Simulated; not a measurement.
# Chlorine (Cl₂): vertical ionisation energy

How much energy removes an electron from chlorine (Cl₂) at fixed geometry? The cation is run at each level and the neutral's energy taken from earlier runs.

Computed with an electronic-structure code, Gaussian basis. Level: unrestricted cation, the program's frozen cores in correlated methods.

The runs, in order: UKS PBE-D4/def2-TZVPP; UKS r2SCAN-D4/def2-TZVPP; UKS PBE0-D4/def2-TZVPP; UKS B3LYP-D4/def2-TZVPP; UKS wB97X-V/def2-TZVPP; UKS wB97M-V/def2-TZVPP; UKS B2PLYP/def2-TZVPP; UHF-CCSD(T)/def2-TZVPP; UHF-CCSD(T)/def2-QZVPP; extrapolation to the limit; then −ε(HOMO) from the neutral's earlier runs with LDA (SPW92), PBE-D4, revPBE-D4, BLYP-D4, r2SCAN-D4, B97M-V, PBE0-D4, B3LYP-D4, r2SCANh-D4, r2SCAN0-D4, HSE06-D4, BHLYP-D4, CAM-B3LYP-D4, LC-ωPBE, ωB97X-V, ωB97M-V.

### Step 1. The geometry

An earlier PBE0-D4 in a triple-zeta def2 set relaxation fixed the geometry.

SMILES `ClCl`, 2 atoms, charge 0, spin multiplicity 1.

Atoms are counted from 1 here; the program's logs count them from 0.

Bond lengths: Cl1–Cl2 1.982 Å.

Coordinates:

```xyz
2
Cl2
Cl    0.8457   -0.2816    0.4336
Cl   -0.8457    0.2816   -0.4336
```

### Step 2. Cation, UKS PBE-D4/def2-TZVPP

File in.yaml:

```yaml
crystal:
  periodic: [false, false, false]
  atoms:
    - {symbol: Cl, position_ang: [0.845691, -0.281595, 0.433600]}
    - {symbol: Cl, position_ang: [-0.845691, 0.281595, -0.433600]}
basis:
  gaussian: {orbitals: def2-TZVPP}
total_charge: 1
magnetization: {spin_polarized: true, initial_magnetization: 1}
hamiltonian: {xc: pbe, dispersion: d4}
```

Run with:

```console
dft run in.yaml --threads 2 --pin off --events-out ev --progress --plain --max-ram 32768MiB --backend cpu
```

The runs that follow: Cation, UKS r2SCAN-D4/def2-TZVPP; Cation, UKS PBE0-D4/def2-TZVPP; Cation, UKS B3LYP-D4/def2-TZVPP; Cation, UKS wB97X-V/def2-TZVPP; Cation, UKS wB97M-V/def2-TZVPP; Cation, UKS B2PLYP (frozen core)/def2-TZVPP; Cation, UHF-CCSD(T)/def2-TZVPP; Cation, UHF-CCSD(T)/def2-QZVPP.

Before running them: what should the planned runs give, taken together? Wanted: ionisation energy, CCSD(T)/CBS; nearest functional by difference; nearest −ε(HOMO); −ε(HOMO) of PBE; T1 of the cation.

**Answer**, as computed:

| quantity | value |
| --- | --- |
| ionisation energy, CCSD(T)/CBS | 11.68 eV |
| nearest functional by difference | ωB97X-V (-0.12 eV) |
| nearest −ε(HOMO) | LC-ωPBE (-0.19 eV) |
| −ε(HOMO) of PBE | 7.21 eV |
| T1 of the cation | 0.041 |

Energy differences with functionals land within 0.52 eV of the reference. The PBE orbital energy is 4.5 eV too small: a semilocal HOMO is no ionisation energy. Among orbital estimates LC-ωPBE comes nearest. Hartree-Fock falls 0.63 eV short, as the neutral has more correlation energy than the cation. The cation's T1 (from the report) is 0.041, near the customary mark of 0.045 for open shells, so the coupled-cluster value is less safe.

**Sources of the measured values.**

Molecular chlorine, $\mathrm{Cl_2}$: measured properties

Chlorine is a diatomic gas under ordinary conditions. The values below are compiled ones from reference works and describe the gaseous molecule.

Spectroscopy gives an equilibrium bond length of $0.1989\ \mathrm{nm}$ [7]. Another compilation has $1.99\ \text{Å}$ [2], and an old value from band spectra is $1.98\ \text{Å}$ [8]. The harmonic constant of the stretching vibration is listed as $559.7\ \mathrm{cm^{-1}}$ [2]. An older spectroscopic value of $564.9\ \mathrm{cm^{-1}}$ [7] is doubtful, since it lies above the usual harmonic constant of about $560\ \mathrm{cm^{-1}}$, and the observed fundamental is lower still.

The spectroscopic dissociation energy $D_0$ is $2.481\ \mathrm{eV}$ [7]. The bond dissociation energy at $298\ \mathrm{K}$, from thermochemical data, is $58.2\ \mathrm{kcal/mol}$ [5], or about $2.5\ \mathrm{eV}$; the same figure is also tabulated simply as the bond energy [6]. The value at $298\ \mathrm{K}$ is expected to exceed $D_0$ by about $0.04\ \mathrm{eV}$, because it includes the thermal enthalpy of the atoms and the molecule. A static calculation without spin-orbit coupling should give a well deeper than $D_0$ by roughly $0.1\ \mathrm{eV}$, about one third of it from zero-point energy and the rest from the spin-orbit lowering of the two free atoms.

The first ionization energy is given as $11.48 \pm 0.01\ \mathrm{eV}$ [1] and as $11.50\ \mathrm{eV}$ [2]. For the electron affinity there are two older values, $2.44\ \mathrm{eV}$ [13] and $2.5\ \mathrm{eV}$ [12]. Both are close to the accepted adiabatic affinity of about $2.4\ \mathrm{eV}$; the vertical affinity is much smaller, as the bond lengthens considerably in the anion.

The mean polarizability volume is $4.50\ \text{Å}^3$ from molar refraction [11]. Other compiled values are $4.6 \times 10^{-30}\ \mathrm{m^3}$ [10] and an older $46.1 \times 10^{-25}\ \mathrm{cm^3}$ [9], which agree with each other at about $4.6\ \text{Å}^3$.

The molar heat capacity of the gas at constant pressure is $34.13\ \mathrm{J\,K^{-1}\,mol^{-1}}$ at $288.15\ \mathrm{K}$ and $1\ \mathrm{atm}$ [4]. At constant volume it is $6.01\ \mathrm{cal\,K^{-1}\,mol^{-1}}$ at room temperature [3], slightly below the usual value of roughly $6.1$ in the same unit.

Sources

[1] a printed reference work, on ionization potentials of molecular species
[2] a printed reference work, on atomic polarizabilities and spectroscopic constants of diatomic molecules
[3] a printed reference work, on kinetic theory and specific heats of gases
[4] a printed reference work, on heat capacities of gases and energy equipartition
[5] a printed reference work, on bond dissociation energies of gaseous molecules
[6] a printed reference work, on lone pairs, electronegativity and diatomic bond energies
[7] a printed reference work, on molecular spectroscopy data for small molecules
[8] a printed reference work, on interatomic potentials and constants of diatomic molecules
[9] a printed reference work, on high-pressure gas chromatography with supercritical mobile phases
[10] a printed reference work, on induced dipole interactions and molecular polarizabilities
[11] a printed reference work, on dipole moments and polarizabilities of small molecules
[12] a printed reference work, on ionization and excitation processes in gas plasmas
[13] a printed reference work, on molecular dipole moments, polarizabilities and electron affinities

NIST CCCBDB values in ase.data.cccbdb_ip reports, for the gas of Cl2: ionisation energy 11.49 eV (vertical).

Run times: 28 of the runs behind this (inputs of 2 atoms) needed 0.46 to 22 s of wall time each (median 1.2 s), on 2 threads of AMD EPYC 7R13. For example: PBE0-D4/def2-TZVPP single point, 0.6 s; LC-wPBE/def2-TZVPP single point, 0.91 s; PBE0-D4/def2-TZVPP, 1.2 s; CCSD(T)/def2-TZVPP single point, 1.7 s; wB97X-V/def2-TZVPP, 2.8 s; CCSD(T)/def2-QZVPP, 22 s. The times give a sense of scale, and aren't a controlled comparison. The hosts were shared with other jobs. The program was a development build.
